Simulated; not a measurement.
# Sr: relaxing cell and atoms

The task, for Sr: one run (relaxing cell and atoms).

Computed with an electronic-structure code (DFT PBE, scalar-relativistic, plane waves, PAW, unless a step's input says otherwise).

**Measured values to compare with.**

A printed reference work (textbook) reports, for a bulk crystal of Sr at 300 K: lattice constant a 6.0849 Å.

The runs below try to reproduce these values; the comparison stands at the end.

## (1) The system as given

It takes space group Fm-3m (No. 225, cubic). The conventional cell has a = 6.085 Å, b = 6.085 Å, c = 6.085 Å, α = 90.00°, β = 90.00°, γ = 90.00°. Sr (site symmetry m-3m) is surrounded by 12 Sr at 4.30 Å.

Structure file:

```cif
data_structure
_symmetry_space_group_name_H-M 'Fm-3m'
_symmetry_Int_Tables_number 225
_cell_length_a 6.0847
_cell_length_b 6.0847
_cell_length_c 6.0847
_cell_angle_alpha 90.000
_cell_angle_beta 90.000
_cell_angle_gamma 90.000
_cell_volume 225.28
loop_
_atom_site_label
_atom_site_type_symbol
_atom_site_symmetry_multiplicity
_atom_site_Wyckoff_symbol
_atom_site_fract_x
_atom_site_fract_y
_atom_site_fract_z
_atom_site_occupancy
Sr1 Sr 4 a 0.00000 0.00000 0.00000 1
```

The structure comes from the Crystallography Open Database.

## (2) Relaxing cell and atoms: Sr, no spin

Contents of input.yaml:

```yaml
crystal:
  lattice:
    - [0.0, 3.04235, 3.04235]
    - [3.04235, 0.0, 3.04235]
    - [3.04235, 3.04235, 0.0]
  atoms:
    - { symbol: Sr, position: [0.0, 0.0, 0.0] }
scf:
  occupations: { method: methfessel_paxton, width: 0.1 }
output:
  forces: true
  stress: true
  eigenvalues: true
  write_density: true
  write_potential: true
  elf: true
  volumetric_format: npy
kpoints:
  mp_grid: { grid: [14, 14, 14] }
hamiltonian:
  xc: pbe
relax:
  f_tol: 0.01
  adjacent_minimum: "off"
  cell: { stress_tol: 0.05 }
```

On the command line:

```console
$ dft run input.yaml --threads 1 --pin off --max-ram 3072MiB --backend cpu --events-out ev --progress --plain --runs-dir out
```

The log of the run:

```text
Warning: RAYON_NUM_THREADS=1 ignored (pool sized by the plan → 1); use --threads N
Engine: dft, x86_64-unknown-linux-gnu
Pseudopotentials: kind: paw
Pseudopotential: Sr, paw, valence charge 10, recommended cutoff 420 eV (normal), Sr.paw
Functional definition: PBE
  parameter kappa = 0.804
  parameter beta = 0.06672455060314922
  exchange = pbe_x(kappa = kappa, mu = beta*pi^2/3)
  correlation = pbe_c(beta = beta)
Crystal: 1 atoms, lattice volume = 56.319 Å³
Basis set: ecut = 420 eV, 1067 PW (Γ), exchange–correlation on 60×60×60 points (8 copies of the dense FFT grid, shifted against one another)
Bands: 9, of which v1, the nominal top of the filled ones, is band 5 counted from 1 (4 counted from 0)
Symmetry: 48 space group operations
Space group: Fm-3m (ITA 225), of the structure as read, at distance tolerance 3.8e-5 Å
k-points: 104 of 2744
Non-local potential: Sr, projectors of the file, l = 0: 3, l = 1: 2, l = 2: 2
PAW form: soft (Blöchl's): semilocal exchange-correlation on the pseudo side does not see the compensation charge
PAW one-centre angular grid: Sr, 110 points (default); XC on 64 Gauss nodes
Initial density: superposition of atomic densities (neutral atoms: chi_scale 0, normalization atom), corrected by the library's trained network
Initial wavefunctions: pseudopotential atomic-orbital guess
Functional: x = pbe(κ = 0.804, μ = 0.2195149727645171), c = pbe(β = 0.06672455060314922)
SCF iter   1: F=—  HF=-3544.219098 eV  |F-HF|=—  |Δ(HF+E_count)|=         —  Δρ=1.04e-3  dr2=1.04e-3  ethr=1.77e-3  ⟨swp⟩=6.7  Hψ=8179  notcnv=0
preconditioner: auto → none  [metal: Δε(μ)=0.013 eV  Ē_g=3.445 eV  σ=0.100 eV  W_gap=0.11  n_scr=8 (ndim 8)  ℏωp=7.0 eV  f_vac=0.000  D(μ)=1.72/eV (n_scr^D=14)  sad-step TF]
SCF iter   2: F=—  HF=-3544.219601 eV  |F-HF|=—  |Δ(HF+E_count)|=   5.03e-4  S|Δr|=    0.00e0  Δρ=6.84e-4  dr2=5.50e-4  ethr=1.04e-5  ⟨swp⟩=2.4  Hψ=2242  notcnv=0
SCF iter   3: F=—  HF=-3544.219623 eV  |F-HF|=—  |Δ(HF+E_count)|=   2.22e-5  S|Δr|=    0.00e0  Δρ=2.63e-4  dr2=6.68e-5  ethr=5.50e-6  ⟨swp⟩=1.0  Hψ=936  notcnv=0
SCF iter   4: F=—  HF=-3544.219605 eV  |F-HF|=—  |Δ(HF+E_count)|=   1.86e-5  S|Δr|=    0.00e0  Δρ=1.22e-4  dr2=3.75e-6  ethr=6.68e-7  ⟨swp⟩=2.2  Hψ=1333  notcnv=0
SCF iter   5: F=—  HF=-3544.219606 eV  |F-HF|=—  |Δ(HF+E_count)|=   8.42e-7  S|Δr|=    0.00e0  Δρ=3.36e-5  dr2=2.48e-7  ethr=3.75e-8  ⟨swp⟩=3.0  Hψ=1488  notcnv=0
SCF iter   6: F=-3544.219606 eV  HF=-3544.219606 eV  |F-HF|=7.87e-9  |Δ(HF+E_count)|=   6.88e-8  S|Δr|=    0.00e0  Δρ=8.48e-6  dr2=1.84e-8  ethr=1.00e-9  ⟨swp⟩=11.1  Hψ=7089  notcnv=0
SCF 1 converged in 6 iterations: F = -3544.219606 eV  dr2 = 1.84e-8
relax step   1: F+E_penalty+E_count = -3544.21960558 eV  Δ(F+E_penalty+E_count) = +0.000e0 eV  max|allowed force component| = 0.000e0 eV/Å  Δτ_max = 0.0000 Å  P = -0.320 GPa  Ω = 56.319 Å³  (6 SCF iters, dr2 threshold 1.00e-7 eV, accepted)
Crystal: 1 atoms, lattice volume = 55.816 Å³
Initial density: handed on by an earlier stage of this run
Initial wavefunctions: those handed on with the density
iter 1 solved again at ethr=1.22e-7 eV; its pass at ethr=3.10e-3 eV (dr2=1.22e-5 eV) is discarded
SCF iter   1: F=—  HF=-3544.220470 eV  |F-HF|=—  |Δ(HF+E_count)|=         —  Δρ=1.12e-4  dr2=9.02e-6  ethr=1.22e-7  ⟨swp⟩=3.1  Hψ=9007  notcnv=0
preconditioner: auto → none  [metal: Δε(μ)=0.013 eV  Ē_g=3.461 eV  σ=0.100 eV  W_gap=0.11  n_scr=8 (ndim 8)  ℏωp=7.0 eV  f_vac=0.000  D(μ)=1.70/eV (n_scr^D=14)]
SCF iter   2: F=—  HF=-3544.220471 eV  |F-HF|=—  |Δ(HF+E_count)|=   1.02e-6  S|Δr|=    0.00e0  Δρ=5.79e-5  dr2=2.41e-6  ethr=9.02e-8  ⟨swp⟩=1.0  Hψ=936  notcnv=0
SCF iter   3: F=-3544.220471 eV  HF=-3544.220471 eV  |F-HF|=4.76e-10  |Δ(HF+E_count)|=   4.13e-7  S|Δr|=    0.00e0  Δρ=2.85e-6  dr2=1.79e-9  ethr=1.00e-9  ⟨swp⟩=9.8  Hψ=7462  notcnv=0
SCF 2 converged in 3 iterations: F = -3544.220471 eV  dr2 = 1.79e-9
relax step   2: F+E_penalty+E_count = -3544.22047112 eV  Δ(F+E_penalty+E_count) = -8.655e-4 eV  max|allowed force component| = 0.000e0 eV/Å  Δτ_max = 0.0000 Å  P = -0.227 GPa  Ω = 55.816 Å³  energy of the carried Pulay correction = +5.769e-6 eV  (3 SCF iters, dr2 threshold 1.00e-7 eV, accepted)
Crystal: 1 atoms, lattice volume = 54.623 Å³
iter 1 solved again at ethr=4.89e-7 eV; its pass at ethr=3.10e-3 eV (dr2=4.89e-5 eV) is discarded
SCF iter   1: F=—  HF=-3544.221309 eV  |F-HF|=—  |Δ(HF+E_count)|=         —  Δρ=2.74e-4  dr2=5.07e-5  ethr=4.89e-7  ⟨swp⟩=3.1  Hψ=9314  notcnv=0
preconditioner: auto → none  [metal: Δε(μ)=0.013 eV  Ē_g=3.494 eV  σ=0.100 eV  W_gap=0.11  n_scr=8 (ndim 8)  ℏωp=7.1 eV  f_vac=0.000  D(μ)=1.61/eV (n_scr^D=14)]
SCF iter   2: F=—  HF=-3544.221315 eV  |F-HF|=—  |Δ(HF+E_count)|=   5.71e-6  S|Δr|=    0.00e0  Δρ=1.40e-4  dr2=1.35e-5  ethr=4.89e-7  ⟨swp⟩=1.0  Hψ=936  notcnv=0
SCF iter   3: F=-3544.221318 eV  HF=-3544.221318 eV  |F-HF|=7.36e-10  |Δ(HF+E_count)|=   2.55e-6  S|Δr|=    0.00e0  Δρ=3.60e-6  dr2=2.13e-9  ethr=1.00e-9  ⟨swp⟩=10.1  Hψ=7592  notcnv=0
SCF 3 converged in 3 iterations: F = -3544.221318 eV  dr2 = 2.13e-9
relax step   3: F+E_penalty+E_count = -3544.22131765 eV  Δ(F+E_penalty+E_count) = -8.465e-4 eV  max|allowed force component| = 0.000e0 eV/Å  Δτ_max = 0.0000 Å  P = +0.007 GPa  Ω = 54.623 Å³  energy of the carried Pulay correction = +1.966e-5 eV  (3 SCF iters, dr2 threshold 1.00e-7 eV, accepted)
Initial wavefunctions: pseudopotential atomic-orbital guess (no wavefunctions were taken with the density)
iter 1 solved again at ethr=1.09e-7 eV; its pass at ethr=3.10e-3 eV (dr2=1.09e-5 eV) is discarded
SCF iter   1: F=—  HF=-3544.221300 eV  |F-HF|=—  |Δ(HF+E_count)|=         —  Δρ=1.30e-5  dr2=1.45e-8  ethr=1.09e-7  ⟨swp⟩=4.5  Hψ=11791  notcnv=0
preconditioner: auto → none  [metal: Δε(μ)=0.013 eV  Ē_g=3.495 eV  σ=0.100 eV  W_gap=0.11  n_scr=8 (ndim 8)  ℏωp=7.1 eV  f_vac=0.000  D(μ)=1.61/eV (n_scr^D=14)]
SCF iter   2: F=—  HF=-3544.221299 eV  |F-HF|=—  |Δ(HF+E_count)|=   7.41e-7  S|Δr|=    0.00e0  Δρ=5.95e-6  dr2=2.74e-9  ethr=1.45e-10  ⟨swp⟩=2.3  Hψ=1504  notcnv=0
SCF iter   3: F=—  HF=-3544.221299 eV  |F-HF|=—  |Δ(HF+E_count)|=   5.56e-9  S|Δr|=    0.00e0  Δρ=5.65e-7  dr2=4.73e-11  ethr=2.74e-11  ⟨swp⟩=2.1  Hψ=1463  notcnv=0
SCF iter   4: F=-3544.221299 eV  HF=-3544.221299 eV  |F-HF|=4.55e-12  |Δ(HF+E_count)|=  5.28e-11  S|Δr|=    0.00e0  Δρ=1.32e-7  dr2=9.05e-12  ethr=1.00e-12  ⟨swp⟩=8.8  Hψ=5687  notcnv=0
SCF 4 converged in 4 iterations: F = -3544.221299 eV  dr2 = 9.05e-12
relax step   4: F+E_penalty+E_count = -3544.22129950 eV  Δ(F+E_penalty+E_count) = +1.815e-5 eV  max|allowed force component| = 0.000e0 eV/Å  Δτ_max = 0.0000 Å  P = +0.007 GPa  Ω = 54.623 Å³  stress off target by 6.82e-3 GPa  SCF on the basis re-selected at this cell (its energy is not comparable with the rows above)  (4 SCF iters)
basis re-selected at this cell: Δ(F+E_penalty+E_count) = +1.815e-5 eV, ΔP = -0.000 GPa vs the last step (what re-selecting the basis moved, of the pressure what is left beyond the Pulay correction that the steps carried, after the strain that the cell walked since its last selection, with what the two solves' SCF thresholds leave and, on support functions, any second-order correction that the steps lacked; it is no measure of the basis error at this ecutwfc). This SCF's stress stands 6.82e-3 GPa from its target on what of the cell is left free (relax.cell.stress_tol is 5.00e-2 GPa) and its largest allowed force component is 0.00e0 eV/Å (relax.f_tol is 1.00e-2 eV/Å): within both
SCF converged after 4 iterations
Stability not checked: this state was not tested for a lower state beside it, because cold or Methfessel-Paxton smearing, or corrected tetrahedra, fill the levels in a way that the test cannot read (fill_not_monotonic; see scf.lower_state_search)
Free energy (F): -3544.221299 eV
Harris-Foulkes:  -3544.221299 eV  (|F-HF|=4.55e-12)
Internal energy: -3544.220548 eV  (E = F + TS)
E sigma→0 (E₀):  -3544.221112 eV
Entropy (-TS):   -0.000752 eV (-0.752 meV/atom)
Fermi energy:    5.142748 eV
Step filling:    the computed levels leave a gap of 0.0128 eV = 0.1 smearing widths at the electron count; against every level under it full and every level over it empty, smearing changes F+E_penalty+E_count by -0.451 meV and its σ→0 estimate by -0.263 meV
--- Per-component energies (eV) ---
  E_band       = -135.736292
  E_kinetic    = 241.486705
  E_local      = -768.946871  (includes V_loc(G=0)·N_el)
  E_nonlocal   = 202.852156
  E_hartree    = 194.437801
  E_xc         = -171.262998
  E_vxc        = -159.296187  (∫ρ·V_xc dr)
  E_paw        = -2694.716040  (= ΣΔE_a)
  E_vpaw       = -40.707619  (= ΣTr[D̂ρ^β])
  E_aug_tail   = -0.000001  (compensation charges beyond the density's cutoff)
  E_ewald      = -548.071299
  E_smearing   = -0.000752  (= −TS)
  E_closure    = -0.000000  (closes the sum)
  Σ components = -3544.221299   (vs F -3544.221299, Δ=0.00e0)
--- Forces (eV/Å), atoms counted from 1 ---
  atom   1  Sr    -0.00000000     0.00000000     0.00000000
  max |Σ_I F_I| component: 1.48e-31 eV/Å
--- Stress (GPa, compression-positive) ---
        0.006822       0.000000       0.000000
        0.000000       0.006822       0.000000
        0.000000       0.000000       0.006822
  P = ⅓ Tr σ = 0.0068 GPa (0.068 kbar)
--- Band table (eV; the first three rows and the last of 104) ---
  k-point 0: bands = ["-31.4602", "-13.3484", "-13.3484", "-13.3484", "1.4628", "7.4756", "7.4756", "7.4756", "8.9532"]
  k-point 1: bands = ["-31.4594", "-13.3587", "-13.3498", "-13.3498", "1.5457", "7.3426", "7.5153", "7.5153", "8.8978"]
  k-point 2: bands = ["-31.4575", "-13.3872", "-13.3536", "-13.3536", "1.7884", "7.0113", "7.6054", "7.6054", "8.7949"]
  k-point 103: bands = ["-31.4410", "-13.4929", "-13.4671", "-13.4235", "5.1278", "5.6799", "5.8341", "7.4823", "10.3149"]
--- Relaxed structure (3 steps of the walk, 3 accepted, 1 SCFs on fresh bases) ---
  F+E_penalty+E_count = -3544.22129950 eV   max|allowed force component| = 0.000e0 eV/Å   (the final SCF, on the basis selected at the relaxed cell)
  cell:  # Å, volume = 54.6227 Å³
    - [8.57853650850781e-35, 3.011487219566032, 3.011487219566032]
    - [3.011487219566032, -4.394758378372445e-34, 3.011487219566032]
    - [3.011487219566032, 3.011487219566032, -9.752860531714204e-36]
  atoms:
    - { symbol: Sr, position: [0.0, 0.0, 0.0] }
```

Wall time 6.2 s (1 thread of Intel Xeon 6975P-C (Granite Rapids), shared host); peak memory 0.39 GiB.

Relaxation path:

```
step  E - E(step 1) (eV/cell)  largest force component (eV/Å)  pressure (GPa)  volume (Å³)
   1                   0.0000                          0.0000           -0.32        56.32
   2                  -0.0009                          0.0000           -0.23        55.82
   3                  -0.0017                          0.0000            0.01        54.62
   4                  -0.0017                          0.0000            0.01        54.62
```

Step 1 is the start. Step 4 repeats the geometry before it on a plane-wave basis chosen anew for that cell, so its energy is not comparable with the rows above.

Lengths and angles in the start's conventional setting:

|  | before | after | change |
| --- | --- | --- | --- |
| a (Å) | 6.085 | 6.023 | -1.0 % |
| b (Å) | 6.085 | 6.023 | -1.0 % |
| c (Å) | 6.085 | 6.023 | -1.0 % |
| volume (Å³/atom) | 56.32 | 54.62 | -3.0 % |
| shortest distance (Å) | 4.303 | 4.259 | -1.0 % |
| space group (0.01 Å) | Fm-3m | Fm-3m | same |

Forces and stress were held to the start's 48 operations: a distortion of lower symmetry was not tested.

Axes a, b and c in the maps are those of the conventional cell.

Density in the ac plane at y = 0.000 (fractional), which holds Sr.

Ten even steps from ' ' (0.04 e/Å³) to '@' (2.55 e/Å³):
```
@@@@%%==..                              ..==%%@@
%%##++::                                  ::++##
--::..                                      ..::
                                                
                                                
                                                
                    ..::--::..                  
                  ::++##%%##++::                
                ..==%%@@@@@@%%==..              
                ::++@@%%==%%@@++::              
                ..==%%@@@@@@%%==..              
                  ::++##%%##++::                
                    ..::--::..                  
                                                
                                                
                                                
--::..                                      ..::
%%##++::                                  ::++##
@@@@%%==..                              ..==%%@@
==%%@@++::                              ::++@@%%
```
Columns run along a and rows up along c, over one cell in 24 and 20 even steps from the bottom left corner. Atoms in the plane (fractional): Sr at (0.00, 0.00), Sr at (0.50, 0.50).

ELF in the same plane.

Ten even steps from ' ' (0.00) to '@' (0.86):
```
==**@@@@##::..::==**##########**==::..::##@@@@**
@@@@@@%%==....::++**##########**++::....==%%@@@@
@@%%##==..  ..--++++++++++++++++++--......==##%%
==--::..  ..::--------::::::--------::......::--
..........::--::..................::--::........
::::--------::..  ..::--==--::......::--------::
++++++++++--..  ..==##%%@@%%##==......--++++++++
######**++::....==%%@@@@@@@@@@%%==....::++**####
######**==::..::##@@@@**==**@@@@##::..::==**####
######**==::..--##@@%%--  --%%@@##--..::==**####
######**==::..::##@@@@**==**@@@@##::..::==**####
######**++::....==%%@@@@@@@@@@%%==....::++**####
++++++++++--......==##%%@@%%##==..  ..--++++++++
::::--------::......::--==--::..  ..::--------::
..........::--::..................::--::........
==--::......::--------::::::--------::..  ..::--
@@%%##==......--++++++++++++++++++--..  ..==##%%
@@@@@@%%==....::++**##########**++::....==%%@@@@
==**@@@@##::..::==**##########**==::..::##@@@@**
  --%%@@##--..::==**##########**==::..--##@@%%--
```
Columns run along a and rows up along c, over one cell in 24 and 20 even steps from the bottom left corner. Atoms in the plane (fractional): Sr at (0.00, 0.00), Sr at (0.50, 0.50).

Both are smooth PAW fields of the valence electrons: close to the nuclei they are not physical.

Outside the cores ELF peaks at 0.66 between the atoms, 3.0 Å from Sr.

## (3) The runs side by side

| step | volume (Å³/atom) | pressure (GPa) | energy (eV) | gap on the mesh (eV) | time |
| --- | --- | --- | --- | --- | --- |
| 2 | 54.62 | 0.0 | -3544.221 | 0.00 | 6.2 s |

```
                           quantity                                                                      value
relaxed cell, step 2 (conventional)  a = 6.023 Å, b = 6.023 Å, c = 6.023 Å, α = 90.00°, β = 90.00°, γ = 90.00°
```

In words: Measured lattice constant a of Sr: 6.0849 Å (300 K; a printed reference work (textbook)). This calculation gives 6.023 Å (-1.0 %). That is the cell relaxed with PBE, without thermal expansion or zero-point motion.
